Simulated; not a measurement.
# BaS: a listed cell, distorted in several ways

A set of self-consistent runs on BaS under moves of single atoms, further strains and shifts, distortions that keep the symmetry, to map its energy surface near the listed cell.

Computed with an electronic-structure code (DFT PBE, scalar-relativistic, plane waves, PAW, unless a step's input says otherwise).

1 further run of the same task is left out (set aside as unsound or not needed).

**Experimental background.**

Barium sulfide (BaS), rock-salt phase: experimental values

The values concern crystalline BaS in the rock-salt structure (Fm-3m), the stable form at ambient pressure. All except the X-ray emission energy are compiled in reference works and serve as general benchmarks, not as fine tests.

The cubic cell edge is 6.3875 Å at 294.15 K [5]; other compiled values are 6.384 Å [3] and 6.39 Å [4]. Thermal expansion makes the room-temperature edge larger than that of a static lattice at zero kelvin, by roughly 0.01–0.02 Å, and zero-point motion adds a smaller expansion. The compiled density is 4.25 g/cm³ [14], slightly below the value of about 4.3 g/cm³ that the cell edge implies.

The standard enthalpy of formation from the elements is −460.2 kJ/mol at 298 K [7], also compiled as −460 kJ/mol [8] and −460.0 kJ/mol [9]. The standard entropy is 78.2 ± 1.3 J/(K mol) at 298 K [1], with the same central value in a second work [2]. The molar heat capacity Cp is 49.4 J/(K mol) at 298.15 K [12].

At 2 K, the indirect gap from the valence band at Γ to the conduction band at X is 3.806 eV, and the direct gaps are 3.941 eV at X and 5.229 eV at Γ [3]. These are optical energies, probably of excitonic structures, so the corresponding quasiparticle gaps should be somewhat larger. A band gap of 3.78 eV is also compiled [11]. The excitonic absorption edge, read at the point of maximum slope, lies at approximately 4 eV [10]. Exciton binding places such an edge below the corresponding quasiparticle gap, and zero-point motion is expected to lower it further relative to a static-lattice calculation.

For the infrared-active mode, one work gives TO and LO wavenumbers of 158 and 230 cm⁻¹ [6], another 150 and 246 cm⁻¹ from infrared reflection [3]. The LO–TO splitting is thus 72 or 96 cm⁻¹. The static dielectric constant from infrared reflection is 11.3 [3].

In soft X-ray emission at the S L2,3 edge, a feature at about 147.1 ± 0.1 eV is assigned to emission involving bands derived from Ba 5p, after alignment of the measured and calculated energy scales [15]. The sample was commercial 99.7% powder, pressed on carbon tape and handled without air exposure. This is an absolute emission energy, not a depth below the valence band maximum.

Three values call for caution. A doublet splitting of 0.17 eV at the absorption edge is ascribed to the Γ exciton [10], but the edge lies near the direct gap at X, far below that at Γ, so the label is doubtful. An old cohesive energy of 226 kcal/mol, relative to neutral atoms [16], exceeds the roughly 220 kcal/mol implied by the formation enthalpy and usual atomization data. The dielectric constant of 19.27 at 1 MHz [13] is an old value, well above the later 11.3, and is unsuitable as a benchmark.

Sources

[1] a printed reference work, on thermochemical data of barium and beryllium compounds
[2] a printed reference work, on standard thermodynamic properties of inorganic substances
[3] a printed reference work, on optical properties of alkaline earth chalcogenide phosphors
[4] a printed reference work, on common cubic crystal structures and lattice constants
[5] a printed reference work, on lattice parameters of rock-salt type crystals
[6] a printed reference work, on refractive indices and optical phonon modes of crystals
[7] a printed reference work, on standard thermochemical data of inorganic substances
[8] a printed reference work, on thermodynamic functions of common elements and compounds
[9] a printed reference work, on standard thermodynamic data of inorganic compounds
[10] a printed reference work, on vacuum ultraviolet spectra of alkaline-earth sulphides
[11] a printed reference work, on electroluminescence in alkaline earth sulphide phosphors
[12] a printed reference work, on standard thermochemical properties of inorganic substances
[13] a printed reference work, on properties of refractory silicides, sulfides and tellurides
[14] a printed reference work, on physical properties of inorganic compounds
[15] "Satellite-Dominated Sulfur L2,3 X-ray Emission of Alkaline Earth Metal Sulfides" (2023, doi:10.1021/acsomega.2c07228)
[16] a printed reference work, on cohesive energies of ionic crystals

The runs below aren't set against these values.

**1. The system as given**

Symmetry: Fm-3m, No. 225, cubic system. Conventional cell: a = 6.388 Å, b = 6.388 Å, c = 6.388 Å, α = 90.00°, β = 90.00°, γ = 90.00°. Around Ba (site symmetry m-3m) lie 6 S at 3.19 Å. Around S (site symmetry m-3m) lie 6 Ba at 3.19 Å.

As a file:

```xyz
2
Lattice="0.0000 3.1938 3.1938 3.1938 0.0000 3.1938 3.1938 3.1938 0.0000" Properties=species:S:1:pos:R:3 pbc="T T T"
Ba    0.0000    0.0000    0.0000
S     3.1938    3.1938    3.1938
```

The structure comes from the Crystallography Open Database.

**2. A distortion that keeps the symmetry**

The change: strain xx, yy, zz, yz, xz, xy = +3.6, +3.6, +3.6, +0.0, +0.0, +0.0 %.

Contents of input.yaml:

```yaml
crystal:
  lattice:
    - [0.0, 3.307128125, 3.307128125]
    - [3.307128125, 0.0, 3.307128125]
    - [3.307128125, 3.307128125, 0.0]
  atoms:
    - { symbol: Ba, position: [0.0, 0.0, 0.0] }
    - { symbol: S, position: [0.5, 0.5, 0.5] }
basis:
  ecutwfc: 420
kpoints:
  mp_grid: { grid: [8, 8, 8] }
hamiltonian:
  xc: pbe
scf:
  occupations: { method: gaussian, width: 0.02 }
output:
  forces: true
  stress: true
  eigenvalues: true
  populations: true
  write_density: true
  write_potential: true
  elf: true
  volumetric_format: npy
```

The run is started by

```bash
$ dft run input.yaml --threads 1 --pin off --max-ram 1331MiB --backend cpu --events-out ev --progress --plain --runs-dir out
```

The log of the run, cut to the lines that bear on the results:

```text
Warning: RAYON_NUM_THREADS=1 ignored (pool sized by the plan → 1); use --threads N
[...]
Pseudopotentials: kind: paw
Pseudopotential: Ba, paw, valence charge 10, recommended cutoff 420 eV (normal), Ba.paw
Pseudopotential: S, paw, valence charge 6, recommended cutoff 420 eV (normal), S.paw
Functional definition: PBE
[...]
Crystal: 2 atoms, lattice volume = 72.341 Å³
Basis set: ecut = 420 eV, 1411 PW (Γ), exchange–correlation on 64×64×64 points (8 copies of the dense FFT grid, shifted against one another)
Bands: 12, of which v1, the nominal top of the filled ones, is band 8 counted from 1 (7 counted from 0)
Symmetry: 48 space group operations
Space group: Fm-3m (ITA 225), of the structure as read, at distance tolerance 4.2e-5 Å
k-points: 29 of 512
[...]
SCF iter   1: F=—  HF=-6855.805054 eV  |F-HF|=—  |Δ(HF+E_count)|=         —  Δρ=4.68e-4  dr2=3.58e-4  ethr=1.77e-3  ⟨swp⟩=9.9  Hψ=3021  notcnv=0
[...]
SCF iter   7: F=-6855.805175 eV  HF=-6855.805175 eV  |F-HF|=8.60e-9  |Δ(HF+E_count)|=   4.21e-7  Δρ=2.54e-6  dr2=1.03e-8  ethr=6.25e-10  ⟨swp⟩=7.4  Hψ=2449  notcnv=0
[...]
SCF converged after 7 iterations
Free energy (F): -6855.805175 eV
[...]
E sigma→0 (E₀):  -6855.805175 eV
Fermi energy:    6.028617 eV
[...]
--- Forces (eV/Å), atoms counted from 1 ---
  atom   1  Ba    -0.00000000     0.00000000    -0.00000000
  atom   2  S      0.00000000     0.00000000     0.00000000
[...]
--- Stress (GPa, compression-positive) ---
       -2.949192      -0.000000       0.000000
        0.000000      -2.949192       0.000000
       -0.000000       0.000000      -2.949192
  P = ⅓ Tr σ = -2.9492 GPa (-29.492 kbar)
--- Band table (eV; the first three rows and the last of 29) ---
  k-point 0: bands = ["-21.4539", "-6.5186", "-6.5186", "-6.5186", "-5.2920", "4.8631", "4.8631", "4.8631", "8.0467", "8.7704", "8.7704", "8.7704"]
[...]
--- Löwdin populations: 2 sites ---
  site symbol       q [e]
     0     Ba      8.4074
     1      S      7.3148
  spilling = 0.017362 (of n_electrons = 16.000000)
```

Wall time 3 s (1 thread of an Arm CPU, shared host); peak memory 0.31 GiB.

Site by site:

```
atom  Löwdin electrons
 Ba1              8.41
  S2              7.31
```

The Löwdin counts miss 0.28 of the 16 electrons, which the atomic orbitals do not span, so they are no charges.

The maps below are laid out on this run's own conventional cell (a, b, c = 6.614, 6.614, 6.614 Å).

Density in a lattice plane of the grid's cell (edges 6.61 and 6.61 Å, at 0.000 of the third edge), which holds Ba and S.

Ten even steps from '0' (-0.03 e/Å³) to '9' (1.36 e/Å³):
```
579731112577577521113797
998421011357775311012489
553210001123432110001235
211000000111111100000011
110000000001110000000001
111100000011211000000111
432110001235553210001123
775311012489998421011357
577521113797579731112577
048631114894149841113684
577521113797579731112577
775311012489998421011357
432110001235553210001123
111100000011211000000111
110000000001110000000001
211000000111111100000011
553210001123432110001235
998421011357775311012489
579731112577577521113797
149841113684048631114894
```
Columns run along the first of these edges and rows up along the second, over one cell in 24 and 20 even steps from the bottom left corner. Atoms in the plane (fractional): Ba at (0.00, 0.00), Ba at (0.50, 0.50), S at (0.00, 0.50), S at (0.50, 0.00).

ELF in the same plane.

Ten even steps from ' ' (0.02) to '@' (0.87):
```
..--%%@@##::..++@@@@@@++::++@@@@@@++..::##@@%%--
%%@@@@@@++....++%%@@@@@@@@@@@@@@%%++....++@@@@@@
@@@@%%**::    --##%%@@@@@@@@@@%%##--    ::**%%@@
----::..      ..--++**********++--..      ..::--
......              ..........              ....
******++--..      ..::------::..      ..--++****
@@@@@@%%##--    ::**%%@@@@@@%%**::    --##%%@@@@
@@@@@@@@%%++....++@@@@@@%%@@@@@@++....++%%@@@@@@
::++@@@@@@++..::##@@%%--..--%%@@##::..++@@@@@@++
  ..##@@@@++..::%%@@**      **@@%%::..++@@@@##..
::++@@@@@@++..::##@@%%--..--%%@@##::..++@@@@@@++
@@@@@@@@%%++....++@@@@@@%%@@@@@@++....++%%@@@@@@
@@@@@@%%##--    ::**%%@@@@@@%%**::    --##%%@@@@
******++--..      ..::------::..      ..--++****
......              ..........              ....
----::..      ..--++**********++--..      ..::--
@@@@%%**::    --##%%@@@@@@@@@@%%##--    ::**%%@@
%%@@@@@@++....++%%@@@@@@@@@@@@@@%%++....++@@@@@@
..--%%@@##::..++@@@@@@++::++@@@@@@++..::##@@%%--
    **@@%%::..++@@@@##..  ..##@@@@++..::%%@@**  
```
Columns run along the first of these edges and rows up along the second, over one cell in 24 and 20 even steps from the bottom left corner. Atoms in the plane (fractional): Ba at (0.00, 0.00), Ba at (0.50, 0.50), S at (0.00, 0.50), S at (0.50, 0.00).

Both are smooth fields of the valence electrons: close to the nuclei they are not physical.

The highest ELF values outside the cores: 0.87 in the shell around S, 0.9 Å from S.

**3. A distortion that keeps the symmetry**

Against the listed cell: strain xx, yy, zz, yz, xz, xy = +0.8, +0.8, +0.8, +0.0, +0.0, +0.0 %.

Contents of input.yaml:

```yaml
crystal:
  lattice:
    - [0.0, 3.2200984375, 3.2200984375]
    - [3.2200984375, 0.0, 3.2200984375]
    - [3.2200984375, 3.2200984375, 0.0]
  atoms:
    - { symbol: Ba, position: [0.0, 0.0, 0.0] }
    - { symbol: S, position: [0.5, 0.5, 0.5] }
basis:
  ecutwfc: 420
kpoints:
  mp_grid: { grid: [8, 8, 8] }
hamiltonian:
  xc: pbe
scf:
  occupations: { method: gaussian, width: 0.02 }
output:
  forces: true
  stress: true
  eigenvalues: true
```

The run is started by

```bash
$ dft run input.yaml --threads 1 --pin off --max-ram 1331MiB --backend cpu --events-out ev --progress --plain --runs-dir out
```

The log of the run, cut to the lines that bear on the results:

```text
Warning: RAYON_NUM_THREADS=1 ignored (pool sized by the plan → 1); use --threads N
[...]
Pseudopotentials: kind: paw
Pseudopotential: Ba, paw, valence charge 10, recommended cutoff 420 eV (normal), Ba.paw
Pseudopotential: S, paw, valence charge 6, recommended cutoff 420 eV (normal), S.paw
Functional definition: PBE
[...]
Crystal: 2 atoms, lattice volume = 66.779 Å³
Basis set: ecut = 420 eV, 1291 PW (Γ), exchange–correlation on 64×64×64 points (8 copies of the dense FFT grid, shifted against one another)
Bands: 12, of which v1, the nominal top of the filled ones, is band 8 counted from 1 (7 counted from 0)
Symmetry: 48 space group operations
Space group: Fm-3m (ITA 225), of the structure as read, at distance tolerance 4.1e-5 Å
k-points: 29 of 512
[...]
SCF iter   1: F=—  HF=-6855.864206 eV  |F-HF|=—  |Δ(HF+E_count)|=         —  Δρ=6.88e-4  dr2=7.51e-4  ethr=1.77e-3  ⟨swp⟩=9.9  Hψ=2989  notcnv=0
[...]
SCF iter   6: F=-6855.863892 eV  HF=-6855.863892 eV  |F-HF|=5.83e-10  |Δ(HF+E_count)|=   3.86e-9  Δρ=9.20e-7  dr2=8.99e-10  ethr=1.58e-10  ⟨swp⟩=2.4  Hψ=1165  notcnv=0
[...]
SCF converged after 6 iterations
Free energy (F): -6855.863892 eV
[...]
E sigma→0 (E₀):  -6855.863892 eV
Fermi energy:    6.682007 eV
[...]
--- Forces (eV/Å), atoms counted from 1 ---
  atom   1  Ba    -0.00000000     0.00000000     0.00000000
  atom   2  S      0.00000000    -0.00000000     0.00000000
[...]
--- Stress (GPa, compression-positive) ---
       -0.226586      -0.000000       0.000000
       -0.000000      -0.226586      -0.000000
        0.000000      -0.000000      -0.226586
  P = ⅓ Tr σ = -0.2266 GPa (-2.266 kbar)
--- Band table (eV; the first three rows and the last of 29) ---
  k-point 0: bands = ["-20.4626", "-5.5254", "-5.5254", "-5.5254", "-4.6950", "5.5616", "5.5616", "5.5616", "9.1268", "9.5184", "9.5184", "9.5184"]
[...]
```

Wall time 1.9 s (1 thread of an Arm CPU, shared host); peak memory 0.32 GiB.

**4. Variant: dispersion d4, preconditioner resta**

Changes to input.yaml since step 3:

```diff
@@ -14,7 +14,9 @@
   xc: pbe
+  dispersion: d4
 scf:
   occupations: { method: gaussian, width: 0.02 }
+  mixing: { preconditioner: resta }
 output:
   forces: true
+  eigenvalues: true
   stress: true
-  eigenvalues: true
```

The run is started by

```bash
$ dft run input.yaml --threads 1 --pin off --max-ram 1331MiB --backend cpu --events-out ev --progress --plain --runs-dir out
```

The log of the run, cut to the lines that bear on the results:

```text
Warning: RAYON_NUM_THREADS=1 ignored (pool sized by the plan → 1); use --threads N
[...]
Pseudopotentials: kind: paw
Pseudopotential: Ba, paw, valence charge 10, recommended cutoff 420 eV (normal), Ba.paw
Pseudopotential: S, paw, valence charge 6, recommended cutoff 420 eV (normal), S.paw
Functional definition: PBE
[...]
Crystal: 2 atoms, lattice volume = 66.779 Å³
Basis set: ecut = 420 eV, 1291 PW (Γ), exchange–correlation on 64×64×64 points (8 copies of the dense FFT grid, shifted against one another)
Bands: 12, of which v1, the nominal top of the filled ones, is band 8 counted from 1 (7 counted from 0)
Symmetry: 48 space group operations
Space group: Fm-3m (ITA 225), of the structure as read, at distance tolerance 4.1e-5 Å
k-points: 29 of 512
[...]
SCF iter   1: F=—  HF=-6856.320578 eV  |F-HF|=—  |Δ(HF+E_count)|=         —  Δρ=6.88e-4  dr2=7.51e-4  ethr=1.77e-3  ⟨swp⟩=9.9  Hψ=2989  notcnv=0
[...]
SCF iter   7: F=-6856.320264 eV  HF=-6856.320264 eV  |F-HF|=1.65e-8  |Δ(HF+E_count)|=   3.86e-7  Δρ=3.98e-6  dr2=2.12e-8  ethr=6.25e-10  ⟨swp⟩=4.0  Hψ=1702  notcnv=0
[...]
SCF converged after 7 iterations
Free energy (F): -6856.320264 eV
[...]
E sigma→0 (E₀):  -6856.320264 eV
Fermi energy:    6.682073 eV
[...]
--- Forces (eV/Å), atoms counted from 1 ---
  atom   1  Ba    -0.00000000    -0.00000000    -0.00000000
  atom   2  S      0.00000000     0.00000000     0.00000000
[...]
--- Stress (GPa, compression-positive) ---
       -1.380731      -0.000000      -0.000000
       -0.000000      -1.380731       0.000000
       -0.000000      -0.000000      -1.380731
  P = ⅓ Tr σ = -1.3807 GPa (-13.807 kbar)
--- Band table (eV; the first three rows and the last of 29) ---
  k-point 0: bands = ["-20.4626", "-5.5254", "-5.5254", "-5.5254", "-4.6948", "5.5617", "5.5617", "5.5617", "9.1268", "9.5184", "9.5184", "9.5184"]
[...]
```

Wall time 2.1 s (1 thread of an Arm CPU, shared host); peak memory 0.32 GiB.

```
    run     ending                                     energy change  pressure (GPa)  gap (eV)  force (eV/Å)  cycles   time
 step 3  converged                                                 0            -0.2      2.24          0.00       6  1.9 s
variant  converged  -228.2 meV/atom (offset of the dispersion model)            -1.4      2.24          0.00       7  2.1 s
```

Changing the dispersion term and mixing moves the energy by -228.2 meV/atom, and the pressure goes from -0.2 to -1.4 GPa. The dispersion term adds attraction between atoms and pulls the pressure down. Cost: 7 SCF cycles against 6.

**5. One atom moved**

What differs from the listed cell: atom 2 (S) moved by 0.15 Å.

Contents of input.yaml:

```yaml
crystal:
  lattice:
    - [0.0, 3.19375, 3.19375]
    - [3.19375, 0.0, 3.19375]
    - [3.19375, 3.19375, 0.0]
  atoms:
    - { symbol: Ba, position: [0.0, 0.0, 0.0] }
    - { symbol: S, position: [0.5206998043, 0.4603726027, 0.513207045] }
basis:
  ecutwfc: 420
kpoints:
  mp_grid: { grid: [8, 8, 8] }
hamiltonian:
  xc: pbe
scf:
  occupations: { method: gaussian, width: 0.02 }
output:
  forces: true
  stress: true
  eigenvalues: true
```

The run is started by

```bash
$ dft run input.yaml --threads 1 --pin off --max-ram 1331MiB --backend cpu --events-out ev --progress --plain --runs-dir out
```

The log of the run, cut to the lines that bear on the results:

```text
Warning: RAYON_NUM_THREADS=1 ignored (pool sized by the plan → 1); use --threads N
[...]
Pseudopotentials: kind: paw
Pseudopotential: Ba, paw, valence charge 10, recommended cutoff 420 eV (normal), Ba.paw
Pseudopotential: S, paw, valence charge 6, recommended cutoff 420 eV (normal), S.paw
Functional definition: PBE
[...]
Crystal: 2 atoms, lattice volume = 65.153 Å³
Basis set: ecut = 420 eV, 1243 PW (Γ), exchange–correlation on 64×64×64 points (8 copies of the dense FFT grid, shifted against one another)
Bands: 12, of which v1, the nominal top of the filled ones, is band 8 counted from 1 (7 counted from 0)
Symmetry: 1 space group operations
Space group: P1 (ITA 1), of the structure as read, at distance tolerance 4.0e-5 Å
k-points: 260 of 512 (time reversal used)
[...]
SCF iter   1: F=—  HF=-6855.839380 eV  |F-HF|=—  |Δ(HF+E_count)|=         —  Δρ=7.25e-4  dr2=7.97e-4  ethr=1.77e-3  ⟨swp⟩=10.5  Hψ=27403  notcnv=0
[...]
SCF iter   6: F=-6855.839076 eV  HF=-6855.839076 eV  |F-HF|=4.63e-10  |Δ(HF+E_count)|=   5.79e-9  Δρ=1.01e-6  dr2=1.12e-9  ethr=2.28e-10  ⟨swp⟩=2.9  Hψ=10392  notcnv=0
[...]
SCF converged after 6 iterations
Free energy (F): -6855.839076 eV
[...]
E sigma→0 (E₀):  -6855.839076 eV
Fermi energy:    6.900544 eV
[...]
--- Forces (eV/Å), atoms counted from 1 ---
  atom   1  Ba    -0.16382858     0.21565402    -0.11511063
  atom   2  S      0.16382554    -0.21564949     0.11510860
[...]
--- Stress (GPa, compression-positive) ---
        1.037850       0.074711      -0.040902
        0.074711       1.235723       0.053083
       -0.040902       0.053083       0.889934
  P = ⅓ Tr σ = 1.0545 GPa (10.545 kbar)
--- Band table (eV; the first three rows and the last of 260) ---
  k-point 0: bands = ["-20.1401", "-5.2404", "-5.2058", "-5.2035", "-4.4683", "5.7494", "5.7532", "5.7559", "9.4690", "9.7608", "9.7824", "9.8341"]
[...]
```

Run time: 25 s. Hardware: 1 thread of an Arm CPU, shared host; peak memory 0.52 GiB.

**6. Variant: ecutwfc 29.4 Ry, accuracy high**

Changes to input.yaml since step 5:

```diff
@@ -9,3 +9,3 @@
 basis:
-  ecutwfc: 420
+  ecutwfc: "29.4 Ry"
 kpoints:
@@ -18,3 +18,4 @@
   forces: true
+  eigenvalues: true
   stress: true
-  eigenvalues: true
+accuracy: high
```

The run is started by

```bash
$ dft run input.yaml --threads 1 --pin off --max-ram 1331MiB --backend cpu --events-out ev --progress --plain --runs-dir out
```

The log of the run, cut to the lines that bear on the results:

```text
Warning: basis.ecutwfc = 400.00737781602356 eV is below the records' recommended 420 eV, and the density's cutoff is lower with it unless basis.ecutrho_ratio is high enough to keep the records' density cutoff: compare with a run at a higher cutoff
Warning: RAYON_NUM_THREADS=1 ignored (pool sized by the plan → 1); use --threads N
[...]
Pseudopotentials: kind: paw
Pseudopotential: Ba, paw, valence charge 10, recommended cutoff 420 eV (normal), Ba.paw
Pseudopotential: S, paw, valence charge 6, recommended cutoff 420 eV (normal), S.paw
Functional definition: PBE
[...]
Crystal: 2 atoms, lattice volume = 65.153 Å³
Basis set: ecut = 400.00737781602356 eV, 1243 PW (Γ), exchange–correlation on 72×72×72 points (8 copies of the dense FFT grid, shifted against one another)
Bands: 12, of which v1, the nominal top of the filled ones, is band 8 counted from 1 (7 counted from 0)
Symmetry: 1 space group operations
Space group: P1 (ITA 1), of the structure as read, at distance tolerance 4.0e-5 Å
k-points: 260 of 512 (time reversal used)
[...]
SCF iter   1: F=—  HF=-6855.839329 eV  |F-HF|=—  |Δ(HF+E_count)|=         —  Δρ=7.27e-4  dr2=8.04e-4  ethr=1.77e-3  ⟨swp⟩=10.4  Hψ=27203  notcnv=0
[...]
SCF iter   7: F=-6855.839012 eV  HF=-6855.839012 eV  |F-HF|=2.73e-12  |Δ(HF+E_count)|=  2.47e-10  Δρ=1.10e-7  dr2=1.06e-11  ethr=1.00e-12  ⟨swp⟩=5.0  Hψ=16504  notcnv=0
[...]
SCF converged after 7 iterations
Free energy (F): -6855.839012 eV
[...]
E sigma→0 (E₀):  -6855.839012 eV
Fermi energy:    6.900558 eV
[...]
--- Forces (eV/Å), atoms counted from 1 ---
  atom   1  Ba    -0.16383062     0.21565683    -0.11511203
  atom   2  S      0.16383050    -0.21565615     0.11511205
[...]
--- Stress (GPa, compression-positive) ---
        1.038165       0.074709      -0.040900
        0.074709       1.236037       0.053081
       -0.040900       0.053081       0.890255
  P = ⅓ Tr σ = 1.0548 GPa (10.548 kbar)
--- Band table (eV; the first three rows and the last of 260) ---
  k-point 0: bands = ["-20.1400", "-5.2404", "-5.2058", "-5.2035", "-4.4683", "5.7494", "5.7531", "5.7559", "9.4690", "9.7608", "9.7824", "9.8341"]
[...]
```

Wall time 29 s (1 thread of an Arm CPU, shared host); peak memory 0.52 GiB.

```
    run     ending  energy change  pressure (GPa)  gap (eV)  force (eV/Å)  cycles  time
 step 5  converged              0             1.1      2.29          0.29       6  25 s
variant  converged   0.0 meV/atom             1.1      2.29          0.29       7  29 s
```

Changing the cutoff and accuracy level leaves the energy as it was (0.0 meV/atom).

(Continued in part 2 of 2.)
